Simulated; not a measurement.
**GaAs (F-43m): calculation of the dielectric tensor and Born charges, by script**

How polarisable is GaAs (F-43m), and how large are its Born charges? Aim: a calculation of the dielectric tensor and Born charges, for GaAs (F-43m), run from a script.

All numbers are computed with an electronic-structure code, driven from Python. Level of theory: DFT LDA, plane waves, PAW.

## (1) Starting point

The structure is cubic, space group F-43m (No. 216). Conventional cell: a = 5.654 Å, b = 5.654 Å, c = 5.654 Å, α = 90.00°, β = 90.00°, γ = 90.00°. Ga (site symmetry -43m) has 4 As at 2.45 Å in its first shell of neighbours. As (site symmetry -43m) has 4 Ga at 2.45 Å in its first shell of neighbours.

The script holds or builds the structure itself.

## (2) The code

Contents of gaas.py:

```python
"""High-frequency dielectric tensor and Born charges of GaAs."""

import warnings

import dft as az
import numpy as np

SETTINGS = {
    "kmesh": (8, 8, 8),
    "smearing": "fixed",
}

warnings.simplefilter("ignore", az.DeckWarning)

cell = (
    az.Lattice.of((0.0, 2.82685, 2.82685), (2.82685, 0.0, 2.82685), (2.82685, 2.82685, 0.0))
    .atom("Ga", (0.0, 0.0, 0.0))
    .atom("As", (0.25, 0.25, 0.25))
)

# an insulator: whole occupations
job = (
    cell.calculation()
    .kpoints(*SETTINGS["kmesh"])
    .basis(21 * az.Ha)
    .functional(az.Functional.LDA)
    .occupations(SETTINGS["smearing"])
    .dielectric()
)
out = job.run()
response = out.dielectric
eps = np.asarray(response.eps_inf)

print("eps_inf")
print(np.round(eps, 3) + 0.0)
for site, z in zip(out.lattice.sites, response.zstar_e):
    print(f"{site.symbol:2s} Z* trace/3 = {np.trace(z) / 3:+.3f} e")
print(f"charge neutrality missed by {response.zstar_sum_residual_pre_e:.4f} e before the sum rule")
```

## (3) The calls as engine input

The engine receives this input:

```yaml
crystal:
  lattice:
    - [0.0, 2.82685, 2.82685]
    - [2.82685, 0.0, 2.82685]
    - [2.82685, 2.82685, 0.0]
  atoms:
    - { symbol: Ga, position: [0.0, 0.0, 0.0] }
    - { symbol: As, position: [0.25, 0.25, 0.25] }
basis:
  ecutwfc: 571.4391111657479
kpoints:
  mp_grid:
    grid: [8, 8, 8]
hamiltonian:
  xc: lda
scf:
  occupations:
    method: fixed
dielectric: {}
```

## (4) Launch

Started as:

```bash
python gaas.py
```

Without the output at hand: what should come out? Wanted: free energy; gap on the mesh; electronic dielectric constant; largest mean Born charge.

The runs gave:

| quantity | value |
| --- | --- |
| free energy | -8481.2866 eV (-4240.6433 eV/atom) |
| gap on the mesh | 0.28 eV |
| electronic dielectric constant | 15.05 |
| largest mean Born charge | +2.11 e on Ga |

What this shows: The mean electronic dielectric constant of 15.05 means a refractive index near 3.88 below the gap, the same along all axes. The ions' share of the static constant isn't in it. Measured high-frequency dielectric constant of GaAs: 10.89 (300 K; a printed reference work, textbook). This calculation gives 15.05 (+38.2 %). So large a miss can be the level of theory's own, or it may mean another phase, state or a wrong row. On the mesh the gap is 0.28 eV; the true edges may lie between its points. Measured gap of GaAs: 1.412 eV (direct; 300 K; “Evidence of valence band perturbations in GaAsN/GaAs(001): A combined variable-angle spectroscopic ellipsometry and modulated photoreflectance investigation”, 2008, arxiv:0805.2212). This calculation gives 0.28 eV (-79.9 %). So large a miss can be the level of theory's own, or it may mean another phase, state or a wrong row. 3 values of this kind are on record (1.412 to 1.51 eV); this one was drawn at random among those near their median, those with a stated uncertainty first. Semilocal functionals underestimate gaps, which is the main cause of such a shortfall; excitons and temperature, left out, lower measured gaps and so can't explain it. With fixed filling the reported Fermi level is the top filled level among the k-points of the SCF. Pressure is positive in compression. This is the electronic (clamped-ion) response; a semilocal gap that is too small tends to raise it. The typed mesh is that of the SCF; the response is solved on denser meshes that the run picks.

**Sources of the measured values.**

A printed reference work, textbook reports, for a bulk crystal of GaAs at 300 K: high-frequency dielectric constant 10.89.

From “Evidence of valence band perturbations in GaAsN/GaAs(001): A combined variable-angle spectroscopic ellipsometry and modulated photoreflectance investigation”, 2008, arxiv:0805.2212, for a bulk crystal of GaAs at 300 K: band gap 1.412 ± 0.01 eV (direct).

Time and hardware: of two timed runs behind this (inputs of 2 atoms), the shorter took 98 s of wall time and the longer 99 s, on one thread of Arm Neoverse V1. The hosts were shared with other jobs. The program was a development build.
